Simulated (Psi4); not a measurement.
# CH2N2 (cyanamide) at 5 levels

We compute a comparison of 5 runs (BHLYP/def2-TZVP, M06-2X/def2-TZVP, PBE0/def2-TZVP, TPSS/def2-TZVP, r2SCAN/def2-TZVP) of CH2N2 (cyanamide). 

The calculation is run with Psi4 1.11.

**Experimental background.**

The gas-phase rotational constants are averages over the 0⁺ and 0⁻ substates of the NH₂ inversion, in Watson's S reduction, with uncertainties of one standard deviation. For the main isotopolog, a refit of earlier rotational and far-infrared lines gives A = 308298.054 ± 0.066, B = 10121.20526 ± 0.00019 and C = 9866.29177 ± 0.00019 MHz, quoted in [1]. Millimetre and submillimetre spectra at room temperature, on samples of natural isotopic composition, give B = 9845.1117 and C = 9604.1886 MHz for H₂¹⁵NCN, and B = 9794.5453 and C = 9555.5977 MHz for H₂NC¹⁵N, all to better than 0.001 MHz [1]. For H₂N¹³CN, where the fit includes earlier lines, B = 10117.0787 ± 0.0009 and C = 9862.3493 ± 0.0011 MHz [1]. Substitution at carbon thus lowers B by only about 4 MHz, against 276 MHz at the amino nitrogen and 327 MHz at the nitrile nitrogen, as expected for a carbon atom close to the centre of mass. A is much less tightly fixed in the ¹⁵N species, at 307820 ± 24 MHz for H₂¹⁵NCN and 308329 ± 24 MHz for H₂NC¹⁵N [1]; the latter agrees with the main isotopolog within about 1.3 standard deviations.

The 0⁺ to 0⁻ tunneling splitting of the main isotopolog is 1486004.28 ± 0.18 MHz, or roughly 50 cm⁻¹, from the same refit [1]. Fits of the rotational spectra give 1460174 ± 120 MHz for H₂¹⁵NCN, 1486116 ± 120 MHz for H₂NC¹⁵N and 1486522 ± 66 MHz for H₂N¹³CN [1]. Among these three heavy-atom substitutions, only that at the amino nitrogen, which takes part directly in the inversion, changes the splitting by more than one per cent. A compiled inversion barrier of 2.03 kcal/mol, from microwave spectroscopy [5], is an old, model-dependent value; later work puts the barrier lower, near 1.4 kcal/mol.

The dipole component along a is 4.25 ± 0.02 D in the 0⁺ state, and that in 0⁻ is equal to it within the uncertainty; a c-type transition moment of 0.91 ± 0.02 D connects the two states (earlier measurements quoted in [1]). A compiled total dipole moment is 4.27 D, with a lower accuracy grade [4].

Compiled values put the first ionisation energy at 10.4 eV [2] and the proton affinity at 805.6 kJ/mol [3]. The zero-point energy of the added bond makes the proton affinity smaller than the bare electronic energy difference, by roughly 30 kJ/mol.

Sources

[1] "Laboratory spectroscopic study of the $^{15}$N isotopomers of cyanamide, H$_2$NCN, and a search for them toward IRAS 16293$-$2422 B" (2019, arXiv:1901.00421)
[2] a printed reference work, on gas-phase proton affinities and ionisation energies
[3] a printed reference work, on gas-phase proton affinities of small molecules
[4] a printed reference work, on gas-phase electric dipole moments of small molecules
[5] a printed reference work, on pyramidal nitrogen inversion barriers and tunneling splittings

This is context; the session makes no direct comparison.

**1. Starting point**

CH2N2: 5 atoms, total charge 0, spin state singlet. As SMILES, `N#CN`. One bond was lengthened or shortened from a relaxed shape.

Bond lengths: N1–C2 1.154 Å, C2–N3 1.736 Å, N3–H4 1.009 Å, N3–H5 1.009 Å. Angles: N1–C2–N3 177.4°, C2–N3–H4 115.2°, C2–N3–H5 115.2°, H4–N3–H5 113.6°.

**2. The energy at BHLYP/def2-TZVP (run 1)**

ch2n2.dat reads:

```
memory 2200 MB

molecule {
  N      0.515226    -1.521827     1.650041
  C      0.284156    -0.775087     0.800881
  N     -0.007960     0.313840    -0.518670
  H     -0.900000     0.205110    -0.976640
  H      0.243420     1.275350    -0.346570
  symmetry c1
}

set {
  basis                def2-TZVP
  puream               true
  e_convergence        1e-09
  d_convergence        1e-08
  scf_type             pk
  dft_radial_points    99
  dft_spherical_points 590
}

energy_value, wavefunction = energy('bhhlyp', return_wfn=True)
```

Command:

```
$ psi4 -i ch2n2.dat -o ch2n2.out -n 1
```

ch2n2.out:

```text
[...]
  Running in c1 symmetry.
[...]
  Nuclear repulsion =   53.547370519131960
[...]
  Multiplicity = 1
[...]
  Nalpha       = 11
  Nbeta        = 11
[...]
    Number of basis functions: 105
[...]
   @RKS iter   1:  -148.48461347165295   -8.57128e-01   6.62811e-03 ADIIS/DIIS
[...]
   @RKS iter  12:  -148.68093459528245   -1.73372e-12   2.49136e-09 DIIS
[...]
  @RKS Final Energy:  -148.68093459528245
   => Energetics <=
    Nuclear Repulsion Energy =             53.5473705191319596
    One-Electron Energy =                -306.3739309295706335
    Two-Electron Energy =                 114.3925104960623145
    DFT Exchange-Correlation Energy =     -10.2468846809060867
    Empirical Dispersion Energy =           0.0000000000000000
    VV10 Nonlocal Energy =                  0.0000000000000000
    Total Energy =                       -148.6809345952824515
[...]
 Multipole Moments:
 ------------------------------------------------------------------------------------
     Multipole            Electronic (a.u.)      Nuclear  (a.u.)        Total (a.u.)
 ------------------------------------------------------------------------------------
 L = 1.  Multiply by 2.5417464519 to convert [e a0] to [Debye]
 Dipole X            :          0.4285308           -1.0551891           -0.6266583
 Dipole Y            :         -1.2622158            2.4911420            1.2289262
 Dipole Z            :          1.3663278           -2.3165986           -0.9502708
 Magnitude           :                                                    1.6751044
[...]
```

Run time: 11 s. Hardware: 1 thread of Intel Xeon 6975P-C (Granite Rapids), shared host; peak memory 0.8 GiB.

**3. Energy and gradient at M06-2X/def2-TZVP (run 2)**

job.json reads:

```json
{
 "schema_name": "qcschema_input",
 "schema_version": 1,
 "molecule": {
  "schema_name": "qcschema_molecule",
  "schema_version": 2,
  "symbols": ["N", "C", "N", "H", "H"],
  "geometry": [0.97363603, -2.87583624, 3.11812558, 0.53697702, -1.46470215, 1.51344575, -0.01504222, 0.59307165, -0.98014425, -1.70075351, 0.38760173, -1.84558212, 0.45999713, 2.41006221, -0.65492238],
  "molecular_charge": 0,
  "molecular_multiplicity": 1,
  "fix_symmetry": "c1",
  "fix_com": true,
  "fix_orientation": true
 },
 "driver": "gradient",
 "model": {
  "method": "m06-2x",
  "basis": "def2-TZVP"
 },
 "keywords": {
  "puream": true,
  "e_convergence": 1e-09,
  "d_convergence": 1e-08,
  "scf_type": "pk",
  "dft_radial_points": 99,
  "dft_spherical_points": 590,
  "scf_properties": ["DIPOLE", "MAYER_INDICES", "MULLIKEN_CHARGES"]
 }
}
```

Command:

```
$ psi4 --qcschema job.json -n 1 --memory 2200MB
```

stdout:

```text
[...]
  Running in c1 symmetry.
[...]
  Nuclear repulsion =   53.547370583128810
[...]
  Multiplicity = 1
[...]
  Nalpha       = 11
  Nbeta        = 11
[...]
    Number of basis functions: 105
[...]
   @RKS iter   1:  -148.52641282204530   -8.24334e-01   6.50539e-03 ADIIS/DIIS
[...]
   @RKS iter  12:  -148.71450512636400   -3.60956e-12   1.92249e-09 DIIS
[...]
  @RKS Final Energy:  -148.71450512636400
   => Energetics <=
    Nuclear Repulsion Energy =             53.5473705831288100
    One-Electron Energy =                -306.3270846154608762
    Two-Electron Energy =                 113.5869060226742846
    DFT Exchange-Correlation Energy =      -9.5216971167062194
    Empirical Dispersion Energy =           0.0000000000000000
    VV10 Nonlocal Energy =                  0.0000000000000000
    Total Energy =                       -148.7145051263639743
[...]
  Mulliken Charges: (a.u.)
   Center  Symbol    Alpha    Beta     Spin     Total
       1     N     3.49873  3.49873  0.00000  0.00255
       2     C     3.02171  3.02171  0.00000 -0.04342
       3     N     3.75735  3.75735  0.00000 -0.51469
       4     H     0.36111  0.36111  0.00000  0.27778
       5     H     0.36111  0.36111  0.00000  0.27778
   Total alpha = 11.00000, Total beta = 11.00000, Total charge =  0.00000
  Mayer Bond Indices:
[...]
  -Total Gradient:
     Atom            X                  Y                   Z
    ------   -----------------  -----------------  -----------------
       1        0.002742393353    -0.011869930498     0.015188526738
       2        0.027474741651    -0.076447232790     0.079991040288
       3       -0.036080374895     0.076099939624    -0.063805158856
       4        0.006148687892     0.009125222318    -0.013915550156
       5       -0.000292108621     0.003102183842    -0.017464055908
[...]
```

The result, in JSON:

```text
{
 "driver": "gradient",
 "model": {
  "method": "m06-2x",
  "basis": "def2-TZVP"
 },
 "success": true,
 "return_result": [0.002742393352891101, -0.011869930498177445, 0.015188526737646868, 0.027474741651049142, -0.07644723279017732, 0.07999104028766726, -0.03608037489472282, 0.07609993962377531, -0.06380515885585257, 0.006148687891945864, 0.009125222318024111, -0.013915550155739337, -0.000292108620581058, 0.0031021838416579184, -0.017464055907913816],
 "properties": {
  "calcinfo_nbasis": 105,
  "calcinfo_nmo": 105,
  "calcinfo_nalpha": 11,
  "calcinfo_nbeta": 11,
  "calcinfo_natom": 5,
  "nuclear_repulsion_energy": 53.54737058312881,
  "return_energy": -148.714505126364,
  "return_gradient": [0.002742393352891101, -0.011869930498177445, 0.015188526737646868, 0.027474741651049142, -0.07644723279017732, 0.07999104028766726, -0.03608037489472282, 0.07609993962377531, -0.06380515885585257, 0.006148687891945864, 0.009125222318024111, -0.013915550155739337, -0.000292108620581058, 0.0031021838416579184, -0.017464055907913816],
  "scf_one_electron_energy": -306.3270846154609,
  "scf_two_electron_energy": 113.58690602267428,
  "scf_xc_energy": -9.52169711670622,
  "scf_dipole_moment": [-0.6084188425224166, 1.1796902967667116, -0.899736650291981],
  "scf_total_energy": -148.714505126364,
  "scf_total_gradient": [0.002742393352891101, -0.011869930498177445, 0.015188526737646868, 0.027474741651049142, -0.07644723279017732, 0.07999104028766726, -0.03608037489472282, 0.07609993962377531, -0.06380515885585257, 0.006148687891945864, 0.009125222318024111, -0.013915550155739337, -0.000292108620581058, 0.0031021838416579184, -0.017464055907913816],
  "scf_iterations": 12
 }
}
```

It took 26 s on 1 thread of Intel Xeon 6975P-C (Granite Rapids), shared host; peak memory 1.1 GiB.

Runs 3 to 4 aren't shown in full; the table further down has their settings and results.

**4. The energy at r2SCAN/def2-TZVP (run 5)**

ch2n2.dat reads:

```
memory 2.2 GB

molecule mol {
  0 1
  N      0.515226    -1.521827     1.650041
  C      0.284156    -0.775087     0.800881
  N     -0.007960     0.313840    -0.518670
  H     -0.900000     0.205110    -0.976640
  H      0.243420     1.275350    -0.346570
  symmetry c1
}

set basis def2-TZVP
set puream true
set e_convergence 1e-09
set d_convergence 1e-08
set scf_type pk
set dft_radial_points 99
set dft_spherical_points 590

E, wfn = energy("r2scan", return_wfn=True)
print_variables()
```

Command:

```
$ psi4 ch2n2.dat ch2n2.out -n 1
```

ch2n2.out:

```text
[...]
  Running in c1 symmetry.
[...]
  Nuclear repulsion =   53.547370519131960
[...]
  Multiplicity = 1
[...]
  Nalpha       = 11
  Nbeta        = 11
[...]
    Number of basis functions: 105
[...]
   @RKS iter   1:  -148.40219384185082   -5.10108e-01   8.05287e-03 ADIIS/DIIS
[...]
   @RKS iter  12:  -148.69029751087879   -1.47793e-12   1.56228e-09 DIIS
[...]
  @RKS Final Energy:  -148.69029751087879
   => Energetics <=
    Nuclear Repulsion Energy =             53.5473705191319596
    One-Electron Energy =                -306.4441035432715239
    Two-Electron Energy =                 123.9123533168836673
    DFT Exchange-Correlation Energy =     -19.7059178036228886
    Empirical Dispersion Energy =           0.0000000000000000
    VV10 Nonlocal Energy =                  0.0000000000000000
    Total Energy =                       -148.6902975108787928
[...]
 Multipole Moments:
 ------------------------------------------------------------------------------------
     Multipole            Electronic (a.u.)      Nuclear  (a.u.)        Total (a.u.)
 ------------------------------------------------------------------------------------
 L = 1.  Multiply by 2.5417464519 to convert [e a0] to [Debye]
 Dipole X            :          0.4539593           -1.0551891           -0.6012298
 Dipole Y            :         -1.3169115            2.4911420            1.1742305
 Dipole Z            :          1.4130921           -2.3165986           -0.9035065
 Magnitude           :                                                    1.5989430
[...]
```

Run time: 22 s. Hardware: 1 thread of Intel Xeon 6975P-C (Granite Rapids), shared host; peak memory 1 GiB.

**5. Overview of the runs**

```
run             level      task                 properties  energy (Eh)  dipole moment (D)  HOMO energy (eV)  LUMO energy (eV)  wall time
  1   BHLYP/def2-TZVP    energy                          –  -148.680935               4.26            -10.03             -0.50       11 s
  2  M06-2X/def2-TZVP  gradient  (dipole, mayer, mulliken)  -148.714505               4.08            -10.06             -0.58       26 s
  3    PBE0/def2-TZVP    energy    (mayer, dipole, lowdin)  -148.597857               4.09             -8.55             -1.55       11 s
  4    TPSS/def2-TZVP    energy  (mayer, dipole, mulliken)  -148.802030               3.98             -7.08             -2.51       22 s
  5  r2SCAN/def2-TZVP    energy                          –  -148.690298               4.06             -7.35             -2.46       22 s
```

**6. Results**

```
            quantity          value
 run 5: total energy  -148.69030 Eh
run 5: dipole moment         4.06 D
  run 5: HOMO energy       -7.35 eV
  run 5: LUMO energy       -2.46 eV
run 5: HOMO–LUMO gap        4.89 eV
```

The dipole moment (its size) runs from 3.98 D (TPSS/def2-TZVP) to 4.26 D (BHLYP/def2-TZVP). The HOMO–LUMO gap runs from 4.57 eV (TPSS/def2-TZVP) to 9.54 eV (BHLYP/def2-TZVP). Totals of different functionals can't be ranked against each other. All runs together took 92 s, the longest 26 s.
